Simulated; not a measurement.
**InP (F-43m): exact exchange against the cheap answer**

Aim: see how the gap and pressure of InP (F-43m) move with the amount and range of exact exchange, and what each run costs.

The COD entry's cell or inner coordinates are ideal or old and differ from later refinements, so a difference from it is no clean test against experiment.

Method: DFT at several levels, plane waves, PAW.

**1. The system as given**

Symmetry: F-43m, No. 216, cubic system. The conventional cell has a = 5.861 Å, b = 5.861 Å, c = 5.861 Å, α = 90.00°, β = 90.00°, γ = 90.00°. Around In (site symmetry -43m) lie 4 P at 2.54 Å. P (site symmetry -43m) has 4 In at 2.54 Å in its first shell of neighbours.

Coordinates:

```
CELL_PARAMETERS angstrom
0.00000 2.93050 2.93050
2.93050 0.00000 2.93050
2.93050 2.93050 0.00000
ATOMIC_POSITIONS crystal
In 0.00000 0.00000 0.00000
P 0.75000 0.75000 0.75000
```

An earlier run on this cell at PBE gave 3.34 GPa at 25.167 Å³/atom (8×8×8 mesh), gap on the mesh 0.72 eV. The cell is compressed at this level.

The cell stays fixed from here on.

Levels to run, all on a 4×4×4 mesh: PBE; PBE0 form (fraction 1/ε∞); HSE06 form (fraction 0.3); HSE06 form (screening 0.1 Å⁻¹); HSE06 form (fraction 0.45, screening 0.1 Å⁻¹). Hardware: 4 threads of Arm Neoverse V1, shared host.

**2. PBE**

input.yaml reads:

```yaml
crystal:
  lattice:
    - [0.0, 2.9305005221, 2.9305005221]
    - [2.9305005221, 0.0, 2.9305005221]
    - [2.9305005221, 2.9305005221, 0.0]
  atoms:
    - { symbol: In, position: [0.0, 0.0, 0.0] }
    - { symbol: P, position: [0.75, 0.75, 0.75] }
basis:
  ecutwfc: 420
  ecutrho_ratio: 4
kpoints:
  mp_grid: { grid: [4, 4, 4] }
hamiltonian:
  xc: pbe
scf:
  occupations: { method: gaussian, width: 0.05 }
output:
  forces: true
  stress: true
  eigenvalues: true
  populations: true
  write_density: true
  write_potential: true
  elf: true
  volumetric_format: npy
```

Run with:

```
$ dft run input.yaml --threads 4 --pin off --max-ram 8192MiB --backend cpu --events-out ev --progress --plain --runs-dir out
```

After this run come: PBE0 form (fraction 1/ε∞); HSE06 form (fraction 0.3); HSE06 form (screening 0.1 Å⁻¹); HSE06 form (fraction 0.45, screening 0.1 Å⁻¹).

**Question.** What will these runs give? Wanted: for each run, exact exchange; change of gap; pressure.

**Answer**, as computed:

| level | exact exchange | gap on the mesh (eV) | change of gap (eV) | pressure (GPa) | wall time | CPU time |
| --- | --- | --- | --- | --- | --- | --- |
| PBE | 0.00 | 0.70 | 0 | 3.5 | 0.48 s | 1.3 s |
| PBE0 form (fraction 1/ε∞) | 0.09 | 1.24 | +0.53 | 2.8 | 9.6 s | 31 s |
| HSE06 form (fraction 0.3) | 0.30 | 1.72 | +1.01 | 1.4 | 5.7 s | 18 s |
| HSE06 form (screening 0.1 Å⁻¹) | 0.25 | 1.84 | +1.14 | 1.5 | 5.7 s | 18 s |
| HSE06 form (fraction 0.45, screening 0.1 Å⁻¹) | 0.45 | 2.84 | +2.13 | 0.1 | 6 s | 19 s |

Changes count from PBE. Times are on 4 threads of Arm Neoverse V1, shared host; the hybrid runs also made densities of states.

Against 0.70 eV at PBE, the runs with exact exchange give 1.24 (PBE0 form (fraction 1/ε∞)) to 2.84 eV (HSE06 form (fraction 0.45, screening 0.1 Å⁻¹)). The pressure spans 0.1 to 3.5 GPa, negative where a level wants a smaller cell on this coarse mesh, whose own error is in all of them. The median run with exact exchange took 15 times the CPU time of the cheap one. Measured gap of InP: 1.4236 eV (direct; 1.6 K; a printed reference work, data compilation). This calculation gives 2.84 eV (+99.1 %). So large a miss can be the level of theory's own, or it may mean another phase, state or a wrong row. That is the widest gap here, from HSE06 form (fraction 0.45, screening 0.1 Å⁻¹), over a coarse mesh. Gaps are over this coarse mesh alone, and total energies of different levels can't be compared. The program warned that the SCF threshold is loose for the stress of this hybrid run.

Spin-orbit coupling is left out, though the cell holds In; it can move the gap.

**Sources of the measured values.**

A printed reference work, data compilation reports, for a bulk crystal of InP at 1.6 K: band gap 1.4236 eV (direct).
